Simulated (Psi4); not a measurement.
# CH3 (methyl radical): UPBE/def2-SVP (sweep point 4)

Aim: the vertical ionisation energy of CH3 (methyl radical) at UPBE/def2-SVP (sweep point 4), from 2 runs. 

Program for the calculation: Psi4 1.11.

**What is known from experiment.**

The values concern the free radical, except for two hyperfine splittings taken in condensed surroundings.

The adiabatic ionisation energy from ZEKE photoelectron spectroscopy of the gas-phase radical is 9.8380 ± 0.0004 eV, as compiled in [4]. Other reference works give 9.843 eV [5] and 9.84 eV [6] for the first ionisation energy.

The compiled electron affinity is 0.08 ± 0.03 eV [1]. Photoelectron imaging at 3.5 eV of a fragment from photodissociated pyruvate anions gave an adiabatic value of about 0.1 eV; the fragment was identified as CH₃⁻ with the help of a molecular dynamics simulation [2]. This is a consistency check rather than a finer measurement.

The compiled enthalpy of formation at 298 K is 145.7 kJ/mol [7] or 146.7 kJ/mol [8], and a standard value of 145.7 kJ/mol also appears in [9]. At 0 K it is 150.0 kJ/mol [8], the more direct counterpart of a calculation without thermal terms. At 298.16 K the gas has a compiled heat capacity Cp of 9.25 cal/(mol K) and an entropy of 46.38 cal/(mol K) [3].

The compiled H₂C–H dissociation energy is 462 kJ/mol [5], which matches a bond enthalpy near 298 K. A static well depth lies higher by roughly 30 kJ/mol, mainly because the radical loses zero-point energy when the bond breaks.

The radical is planar, with H–C–H angles of 120° [11]. Compiled C–H lengths are 1.074 Å [5], 1.079 Å [11] and 1.091 Å [10]. The last is unusually long against the accepted length of about 1.08 Å, and the other two are not a test at the level of a few thousandths of an ångström.

The isotropic ¹³C coupling, measured by EPR in liquid solution, is 3.85 mT as compiled in [13]. Out-of-plane vibration mixes carbon s character into the singly occupied orbital, so a calculation at the fixed planar geometry should fall below this value.

For CD₃, made by 248 nm photolysis of CD₃CN in a frozen ionic liquid at 50 K, the line separation is 3.3 G, against a quoted literature value of 3.4 G; the lines overlap the signal of another radical [12]. A calculated proton coupling must be divided by about 6.5 before its magnitude is compared.

Sources

[1] a printed reference work, on electron affinities of molecules and radicals
[2] "Photochemistry of the pyruvate anion produces CO2, CO, CH3–, CH3, and a low energy electron" (2022, doi:10.1038/s41467-022-28582-4)
[3] a printed reference work, on ab initio thermochemistry of hydrogen abstraction reactions
[4] a printed reference work, on photoelectron spectroscopy and thermochemistry of reactive organic molecules
[5] a printed reference work, on structure and properties of AH3 type molecules
[6] a printed reference work, on gas-phase proton affinities and ionisation energies
[7] a printed reference work, on hydrocarbon photochemistry in outer planet atmospheres
[8] a printed reference work, on gas-phase enthalpies of formation of atmospheric species
[9] a printed reference work, on standard thermodynamic properties of chemical substances
[10] a printed reference work, on fitting interatomic potentials for hydrocarbons
[11] a printed reference work, on INDO calculated versus experimental small molecule geometries
[12] "EPR Study of Radicals in Irradiated Ionic Liquids and Implications for the Radiation Stability of Ionic Liquid-Based Extraction Systems" (2007, arXiv:physics/0703027)
[13] a printed reference work, on EPR hyperfine couplings of sigma-type organic radicals

The runs below aren't set against these values.

### Step 1. Starting point

CH3 has 4 atoms, charge 0, and is taken as a doublet. SMILES: `[CH3]`. The shape is that of a PBE0-D4/def2-TZVP optimisation.

Bond lengths: C1–H2 1.080 Å, C1–H3 1.080 Å, C1–H4 1.080 Å. Angles: H2–C1–H3 120.0°, H2–C1–H4 120.0°, H3–C1–H4 120.0°.

### Step 2. A single-point energy at UPBE/def2-SVP (sweep point 4)

Contents of input.dat:

```
memory 1600 mb

molecule {
  0 2
  C      0.000000     0.000000     0.000000
  H      0.091200     0.901900     0.587200
  H     -0.883200    -0.167600    -0.598700
  H      0.792000    -0.734300     0.011400
  symmetry c1
}

set {
  basis                def2-SVP
  reference            uks
  puream               true
  scf_type             pk
  dft_radial_points    99
  dft_spherical_points 590
  maxiter              150
}

energy_value = energy('pbe')
```

Command:

```bash
psi4 -i input.dat -o output.dat -n 1
```

output.dat:

```text
Psi4 1.11 release

   => Loading Basis Set <=

    Name: DEF2-SVP
    Role: ORBITAL
    Keyword: BASIS

         ---------------------------------------------------------
                                   SCF
                              UKS Reference
                        1 Threads,   1525 MiB Core
         ---------------------------------------------------------

  ==> Geometry <==

    Molecular point group: c1
    Full point group: C1

    Geometry (in Angstrom), charge = 0, multiplicity = 2:

       Center              X                  Y                   Z               Mass
    ------------   -----------------  -----------------  -----------------  -----------------
         C            0.000000000000    -0.000000000000     0.000006708335    12.000000000000
         H            0.091200000000     0.901900000000     0.587206708335     1.007825032230
         H           -0.883200000000    -0.167600000000    -0.598693291665     1.007825032230
         H            0.792000000000    -0.734300000000     0.011406708335     1.007825032230

  Running in c1 symmetry.

  Rotational constants: A =      9.55923  B =      9.55864  C =      4.77947 [cm^-1]
  Rotational constants: A = 286578.47587  B = 286560.72231  C = 143284.79954 [MHz]
  Nuclear repulsion =    9.667585378401819

[... 72 lines left out ...]
    Weights Tolerance      =       1.00E-15
[... 49 lines left out ...]
   @UKS iter SAD:   -39.33467624904237   -3.93347e+01   0.00000e+00
[... 1 line left out ...]
   @UKS iter   2:   -39.51282958815572    7.72558e-02   2.06759e-02 ADIIS/DIIS
[... 1 line left out ...]
   @UKS iter   4:   -39.73967375560442   -5.20881e-05   5.28041e-05 DIIS
[... 1 line left out ...]
   @UKS iter   6:   -39.73967690686775   -1.28738e-07   1.24856e-06 DIIS
[... 1 line left out ...]
  Energy and wave function converged.
[... 9 lines left out ...]
   @S^2 Expected:                7.500000000E-01
[... 1 line left out ...]
   @S   Expected:                5.000000000E-01
[... 32 lines left out ...]
    Final Occupation by Irrep:
[... 6 lines left out ...]
  @UKS Final Energy:   -39.73967690841393

   => Energetics <=

    Nuclear Repulsion Energy =              9.6675853784018191
    One-Electron Energy =                 -71.5898252461757920
    Two-Electron Energy =                  28.5998976676419758
    DFT Exchange-Correlation Energy =      -6.4173347082819374
    Empirical Dispersion Energy =           0.0000000000000000
    VV10 Nonlocal Energy =                  0.0000000000000000
    Total Energy =                        -39.7396769084139336

  UHF NO Occupations:
  HONO-2 :    3  A 1.9997414
  HONO-1 :    4  A 1.9987830
  HONO-0 :    5  A 1.0000000
  LUNO+0 :    6  A 0.0012170
  LUNO+1 :    7  A 0.0002586
  LUNO+2 :    8  A 0.0002585
  LUNO+3 :    9  A 0.0000002

Computation Completed

Properties will be evaluated at   0.000000,   0.000000,   0.000000 [a0]

Properties computed using the SCF density matrix

 Multipole Moments:

 ------------------------------------------------------------------------------------
     Multipole            Electronic (a.u.)      Nuclear  (a.u.)        Total (a.u.)
 ------------------------------------------------------------------------------------

 L = 1.  Multiply by 2.5417464519 to convert [e a0] to [Debye]
 Dipole X            :          0.0000053            0.0000000            0.0000053
 Dipole Y            :          0.0000090            0.0000000            0.0000090
 Dipole Z            :          0.0000551           -0.0000749           -0.0000198
 Magnitude           :                                                    0.0000224

 ------------------------------------------------------------------------------------

	total time  =          4 seconds =       0.07 minutes

    Psi4 run time: 0:00:03.69
```

Wall time 4.8 s (1 thread of Intel Xeon Platinum 8488C (Sapphire Rapids), shared host); peak memory 0.41 GiB.

### Step 3. The singlet cation at the same level

Contents of job.in:

```
memory 1.6 GB

molecule {
  1 1
  C      0.000000     0.000000     0.000000
  H      0.091200     0.901900     0.587200
  H     -0.883200    -0.167600    -0.598700
  H      0.792000    -0.734300     0.011400
  units angstrom
  symmetry c1
}

set {
  puream               true
  scf_type             pk
  dft_radial_points    99
  dft_spherical_points 590
}

E, wfn = energy("pbe/def2-SVP", return_wfn=True)
```

Command:

```bash
psi4 -n 1 job.in job.out
```

job.out (excerpt; [...] marks lines left out):

```text
[...]
  Running in c1 symmetry.
[...]
  Nuclear repulsion =    9.667585378401819
[...]
   @RKS iter   1:   -39.35676737300621   -2.20911e-02   5.70740e-03 DIIS/ADIIS
[...]
   @RKS iter   5:   -39.37255714010623   -8.76815e-08   4.52912e-07 DIIS
[...]
  @RKS Final Energy:   -39.37255714010623
   => Energetics <=
    Nuclear Repulsion Energy =              9.6675853784018191
    One-Electron Energy =                 -68.0602374105121442
    Two-Electron Energy =                  25.1156315878050300
    DFT Exchange-Correlation Energy =      -6.0955366958009369
    Empirical Dispersion Energy =           0.0000000000000000
    VV10 Nonlocal Energy =                  0.0000000000000000
    Total Energy =                        -39.3725571401062311
[...]
 Multipole Moments:
 ------------------------------------------------------------------------------------
     Multipole            Electronic (a.u.)      Nuclear  (a.u.)        Total (a.u.)
 ------------------------------------------------------------------------------------
 L = 1.  Multiply by 2.5417464519 to convert [e a0] to [Debye]
 Dipole X            :         -0.0000049            0.0000000           -0.0000049
 Dipole Y            :         -0.0000093            0.0000000           -0.0000093
 Dipole Z            :          0.0000606           -0.0000749           -0.0000142
 Magnitude           :                                                    0.0000177
[...]
```

It took 3.3 s on 1 thread of Intel Xeon Platinum 8488C (Sapphire Rapids), shared host; peak memory 0.41 GiB.

### Step 4. What came out

At UPBE/def2-SVP (sweep point 4):

```
                                          quantity         value
                         doublet CH3: total energy  -39.73968 Eh
                        doublet CH3: dipole moment        0.00 D
   doublet CH3: HOMO energy (highest over α and β)      -5.21 eV
    doublet CH3: LUMO energy (lowest over α and β)      -2.52 eV
                                 doublet CH3: ⟨S²⟩         0.753
                      singlet cation: total energy  -39.37256 Eh
                       singlet cation: HOMO energy     -20.12 eV
                       singlet cation: LUMO energy     -14.58 eV
                     singlet cation: HOMO–LUMO gap       5.54 eV
vertical ionisation energy (to the singlet cation)      9.990 eV
```

What this shows: Removing an electron at fixed nuclei costs 9.99 eV (230 kcal/mol). −ε(HOMO) before ionisation, 5.21 eV, is 4.78 eV below this ionisation energy.
